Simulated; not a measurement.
# NbSi2: relaxation and properties

Aim: for NbSi2, relax cell and atoms.

Computed with an electronic-structure code (DFT PBE, scalar-relativistic, plane waves, PAW, unless a step's input says otherwise).

### 1 The structure to begin with

It takes space group P6_222 (No. 180, hexagonal). The conventional cell has a = 4.819 Å, b = 4.819 Å, c = 6.592 Å, α = 90.00°, β = 90.00°, γ = 120.00°. Around Nb (site symmetry 222) lie 10 Si at 2.62 to 2.84 Å. Si (site symmetry 2) has 5 Si at 2.57 to 2.84 Å and 5 Nb at 2.62 to 2.84 Å as nearest neighbours.

Structure file:

```
CELL_PARAMETERS angstrom
4.81900 0.00000 0.00000
-2.40950 4.17338 0.00000
0.00000 0.00000 6.59200
ATOMIC_POSITIONS crystal
Nb 0.50000 0.00000 0.50000
Nb 0.50000 0.50000 0.83333
Nb 0.00000 0.50000 0.16667
Si 0.15990 0.31980 0.50000
Si 0.84010 0.15990 0.83333
Si 0.68020 0.84010 0.16667
Si 0.84010 0.68020 0.50000
Si 0.15990 0.84010 0.83333
Si 0.31980 0.15990 0.16667
```

Source of the structure: the Crystallography Open Database.

(A quick probe on a coarse mesh, which set the mesh and smearing, is not shown.)

### 3 Full relaxation

input.yaml

```yaml
crystal:
  lattice:
    - [4.819, 0.0, 0.0]
    - [-2.4095, 4.1733764208, 0.0]
    - [0.0, 0.0, 6.592]
  atoms:
    - { symbol: Nb, position: [0.5, 0.0, 0.5] }
    - { symbol: Nb, position: [0.5, 0.5, 0.8333333333] }
    - { symbol: Nb, position: [0.0, 0.5, 0.1666666667] }
    - { symbol: Si, position: [0.1599, 0.3198, 0.5] }
    - { symbol: Si, position: [0.8401, 0.1599, 0.8333333333] }
    - { symbol: Si, position: [0.6802, 0.8401, 0.1666666667] }
    - { symbol: Si, position: [0.8401, 0.6802, 0.5] }
    - { symbol: Si, position: [0.1599, 0.8401, 0.8333333333] }
    - { symbol: Si, position: [0.3198, 0.1599, 0.1666666667] }
basis:
  ecutwfc: 420
kpoints:
  mp_grid: { grid: [9, 9, 6] }
hamiltonian:
  xc: pbe
scf:
  occupations: { method: gaussian, width: 0.1 }
output:
  forces: true
  stress: true
  eigenvalues: true
relax:
  adjacent_minimum: "off"
  f_tol: 0.005
  max_steps: 80
  cell: { stress_tol: 0.05 }
```

Command:

```sh
dft run input.yaml --threads 2 --pin off --max-ram 5120MiB --backend cpu --events-out ev --progress --plain --runs-dir out
```

What does the calculation give? Wanted: relaxed cell; volume; formation energy.

The runs gave:

```
                                                               quantity                                                                       value
                                                           relaxed cell  a = 4.812 Å, b = 4.812 Å, c = 6.615 Å, α = 90.00°, β = 90.00°, γ = 120.00°
                                                   space group (0.01 Å)                                                            P6_222 (No. 180)
                                                                 volume                                                               14.74 Å³/atom
formation energy (elements from runs with the same settings, not shown)                                                               -0.56 eV/atom
```

**Reading.** The volume hardly moved (+0.1 %). Against the measured lattice constant a of NbSi2, 4.7974 Å (a printed reference work, other), the calculated 4.812 Å is off by +0.3 %. A measured lattice constant c of NbSi2 is 6.5923 Å (a printed reference work, other); the calculated 6.615 Å misses it by +0.3 %. That is the cell relaxed with PBE, without thermal expansion or zero-point motion.

**Sources of the measured values.**

A printed reference work, other reports, for a bulk crystal of NbSi2: lattice constant a 4.7974 Å; lattice constant c 6.5923 Å.

Wall time of the runs with 9 atoms in the input: PBE single point, 3 s; PBE cell relaxation, 34 s. They ran on 2 threads of Intel Xeon Platinum 8488C (Sapphire Rapids). This isn't a like-for-like benchmark. The hosts were shared, so the times are rough. The program was a development build.
